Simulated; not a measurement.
# RbBr (Fm-3m): G0W0 quasiparticle calculation from a Python script

How far does GW move the levels of RbBr (Fm-3m)? A script is to give a G0W0 quasiparticle calculation; the system is RbBr (Fm-3m).

Program: an electronic-structure code, driven from Python. Level of theory: G0W0 on DFT PBEsol, plane waves, PAW. These are calculated values, not measurements.

**Measured values to compare with.**

Rubidium bromide crystallises at ambient conditions in the cubic rock-salt structure (Fm-3m) and changes to the caesium chloride type at roughly 0.5 GPa. The values below are for bulk crystals of the rock-salt phase and come from reference works, so they suit general comparison rather than fine tests.

The cubic cell edge is given as 6.889 Å [6], 6.868 Å [5] and, at room temperature, 6.854 Å [7]. The last is an old value and appears too small: it would make the crystal nearly 2% denser than the compiled 3.35 g/cm³ [14], with which 6.889 Å agrees well. The nearest-neighbour Rb–Br distance is listed as 3.43 Å [11], half of a cell edge near the lower values. Thermal expansion makes the room-temperature edge larger than that of a static lattice by roughly 0.06 Å, and zero-point motion adds a smaller increase. The mean volume expansion coefficient between 0 and 79 °C is 104 × 10⁻⁶ /K, an old value [20].

The elastic constants are C11 = 0.196, C12 = 0.030 and C44 = 0.024 eV/Å³ [1]. They imply a bulk modulus of about 14 GPa, close to the measured 1.30 × 10¹¹ dyn/cm² (about 13 GPa) from an older compilation [11]. The Debye temperature is 131 K [15]. The high-temperature thermodynamic Grüneisen parameter, obtained from thermal expansion, elastic and heat capacity data, is 1.45 [13].

The static dielectric constant is 4.86 and the optical one, ε∞, is 2.34 [16]. The refractive index is 1.5528 at the sodium D line (589 nm) and 1.5646 at the F line (486 nm) [10]. The transverse optical phonon energy, expressed as a temperature, is 139 K, read from the reststrahlen peak [16]. Such a peak lies above the true transverse frequency, so this value is better taken as an upper bound.

A band gap of 7.4 eV is compiled [12], while the first exciton peak in optical absorption is at 6.4 eV [19]. The peak marks a bound electron–hole pair and lies below the interband gap, so it is not comparable with a quasiparticle gap. Spin-orbit splitting of the bromine 4p states raises the valence-band top by roughly 0.15 eV, narrowing the gap relative to a calculation that omits it.

The enthalpy of formation from the elements is −94.31 kcal/mol at 298.15 K [4], equivalent to the −394.6 kJ/mol given elsewhere [9], and −92.714 kcal/mol at 0 K [8]. The standard entropy at 298 K is 109.96 J/(mol K) [2]; other compilations give the same value to within rounding [3][4].

Binding energies depend on the reference state. Relative to separated gaseous ions, a Born–Haber cycle gives a lattice energy of 654.0 kJ/mol [17], and another compilation gives −1.06 × 10⁻¹¹ erg per ion pair [11], about 640 kJ/mol in magnitude. Relative to free neutral atoms, an old thermochemical value for room temperature is 141.6 kcal/mol [18].

Sources

[1] a printed reference work, on elastic constants of rock-salt ionic crystals
[2] a printed reference work, on estimation models for formation enthalpies and standard entropies
[3] a printed reference work, on thermochemical and physical properties of inorganic compounds
[4] a printed reference work, on standard thermochemical properties of inorganic compounds
[5] a printed reference work, on ionic crystal lattice energies and lattice constants
[6] a printed reference work, on rock salt and fluorite crystal structures
[7] a printed reference work, on crystal parameters and ion channeling angles
[8] a printed reference work, on standard thermodynamic properties of inorganic substances
[9] a printed reference work, on standard thermochemical data of inorganic substances
[10] a printed reference work, on optical and crystallographic properties of halide minerals
[11] a printed reference work, on cohesive energy of alkali halide ionic crystals
[12] a printed reference work, on electronegativity and band gaps of binary semiconductors
[13] a printed reference work, on thermal conductivity of rocksalt structure crystals
[14] a printed reference work, on physical properties of inorganic compounds
[15] a printed reference work, on dielectric, thermal and elastic properties of optical crystals
[16] a printed reference work, on dielectric properties of ionic and covalent insulators
[17] a printed reference work, on lattice energies of alkali halides, Born-Haber cycle
[18] a printed reference work, on cohesive energies of ionic crystals
[19] a printed reference work, on cohesive energies and gaps of ionic solids
[20] a printed reference work, on thermal expansion correlated with bonding and melting

Compared below:

A printed reference work (monograph) reports, for a bulk crystal of RbBr: band gap 7.4 eV.

How close the calculation comes is told at the end.

### 1 Starting point

Symmetry: Fm-3m, No. 225, cubic system. The conventional cell has a = 6.854 Å, b = 6.854 Å, c = 6.854 Å, α = 90.00°, β = 90.00°, γ = 90.00°. Rb (site symmetry m-3m) has 6 Br at 3.43 Å as nearest neighbours. Around Br (site symmetry m-3m) lie 6 Rb at 3.43 Å.

No structure file is read: the coordinates are typed or built in the script.

### 2 Script

run_gw.py

```python
# -*- coding: utf-8 -*-
import warnings

import dft as az

KMESH = (3, 3, 3)
XC = "PBEsol"
FILLING = "fixed"


def main():
    warnings.simplefilter("ignore", az.DeckWarning)

    structure = (
        az.Lattice.from_parameters(4.84651, 4.84651, 4.84651, alpha=60.0, beta=60.0, gamma=60.0)
        .atom("Rb", (0.0, 0.0, 0.0))
        .atom("Br", (0.5, 0.5, 0.5))
    )

    job = (
        structure.calculation()
        .kpoints(mesh=KMESH)
        .functional(XC)
        .occupations(FILLING)
        .gw(empty_bands=40, screening_cutoff=120, quasiparticle_bands=("v3", "c1"))
    )
    events = []
    res = job.session().plan().execute(on_event=events.append, runs_dir="gw_run")
    gw = next(e["data"] for e in events if e["event"] == "gw_qp")
    top = gw["frontier_bands"]["highest_filled_band"]
    print(" k band    E_KS   Sigma_x  Sigma_c     Vxc      Z    E_QP (eV)")
    for qp in gw["qp"]:
        print(f"{qp['ik']:2d} {qp['band']:4d} {qp['eps_ks_ev']:7.3f} {qp['sigma_x_ev']:9.3f} {qp['sigma_c_at_ks_ev']:8.3f} {qp['vxc_ev']:8.3f} {qp['z']:6.3f} {qp['e_qp_ev']:8.3f}")
    for key, label in (("eps_ks_ev", "Kohn-Sham"), ("e_qp_ev", "G0W0")):
        filled = max(qp[key] for qp in gw["qp"] if qp["band"] <= top)
        empty = min(qp[key] for qp in gw["qp"] if qp["band"] > top)
        print(f"{label} gap on the mesh: {empty - filled:.3f} eV")
    print("static dielectric eigenvalues (RPA, this mesh):", [round(e, 3) for e in gw["screening"][0]["eps_tensor_eigenvalues"]])


if __name__ == "__main__":
    main()
```

### 3 The input behind the calls

The package turns the script's settings into the engine's input:

```yaml
crystal:
  lattice:
    a: 4.84651
    b: 4.84651
    c: 4.84651
    alpha: 60.0
    beta: 60.0
    gamma: 60.0
  atoms:
    - { symbol: Rb, position: [0.0, 0.0, 0.0] }
    - { symbol: Br, position: [0.5, 0.5, 0.5] }
kpoints:
  mp_grid:
    grid: [3, 3, 3]
hamiltonian:
  xc: pbesol
scf:
  occupations:
    method: fixed
gw:
  n_empty_bands: 40
  ecut_chi: 120.0
  qp_bands: [v3, c1]
```

### 4 Running it

The run is started by

```console
python run_gw.py
```

The log of the run:

```text
 k band    E_KS   Sigma_x  Sigma_c     Vxc      Z    E_QP (eV)
 0    6   1.128   -19.390    2.288  -15.488  0.814   -0.172
 0    7   1.128   -19.390    2.288  -15.488  0.814   -0.172
 0    8   1.128   -19.390    2.288  -15.488  0.814   -0.172
 0    9   5.340    -4.119   -2.639   -7.894  0.866    6.319
 1    6   0.320   -17.729    2.190  -13.710  0.814   -1.149
 1    7   0.850   -18.856    2.274  -14.902  0.814   -0.501
 1    8   0.850   -18.856    2.274  -14.902  0.814   -0.501
 1    9   7.241    -4.638   -2.631   -8.541  0.862    8.330
 2    6   0.495   -18.330    2.244  -14.294  0.814   -0.946
 2    7   0.992   -19.230    2.282  -15.292  0.815   -0.341
 2    8   0.992   -19.230    2.282  -15.292  0.815   -0.341
 2    9   6.921    -3.098   -2.578   -6.951  0.866    8.018
 3    6   0.470   -18.176    2.232  -14.149  0.814   -0.972
 3    7   0.753   -18.842    2.257  -14.856  0.815   -0.639
 3    8   0.810   -18.879    2.280  -14.903  0.814   -0.553
 3    9   7.775    -3.914   -2.616   -7.886  0.861    8.934
Kohn-Sham gap on the mesh: 4.213 eV
G0W0 gap on the mesh: 6.491 eV
static dielectric eigenvalues (RPA, this mesh): [2.436, 2.436, 2.436]
```

Wall time 5.7 s (1 thread of Arm Neoverse V1, shared host); peak memory 0.38 GiB.

### 5 What the engine kept of the run

From the engine's report, whether the script printed it or not:

| item | value |
| --- | --- |
| SCF cycles in all | 6 |
| k-points solved | 4 |
| plane waves | 1591 |
| bands | 12 |
| valence electrons | 16 |
| free energy (eV) | -5956.94664 |
| Fermi level (eV) | 1.128 |
| lowest empty less highest filled level on the mesh, by band count (eV) | 4.213 |

### 6 Summary of results

| quantity | value |
| --- | --- |
| free energy of the DFT start | -5956.9466 eV (-2978.4733 eV/atom) |
| gap on the mesh (DFT) | 4.21 eV |
| quasiparticle gap | 6.491 eV |

What this shows: A measured gap of RbBr is 7.4 eV (a printed reference work (monograph)); the calculated 6.49 eV misses it by -12.3 %. That is the quasiparticle gap on this mesh. On the mesh the gap is 4.21 eV; the true edges may lie between its points. Total energies depend on the potentials; only differences at equal settings carry meaning. A total without «per atom» is that of the cell as typed. The k-point mesh is coarse, so energy and stress aren't converged. The structure is a deposited one; the phase is the one named, whichever is stable at ambient conditions. Mesh, empty bands and screening cutoff are small, so the quasiparticle gap isn't converged, and it is read on the mesh points alone. Spin-orbit coupling is left out, which matters for heavy elements.
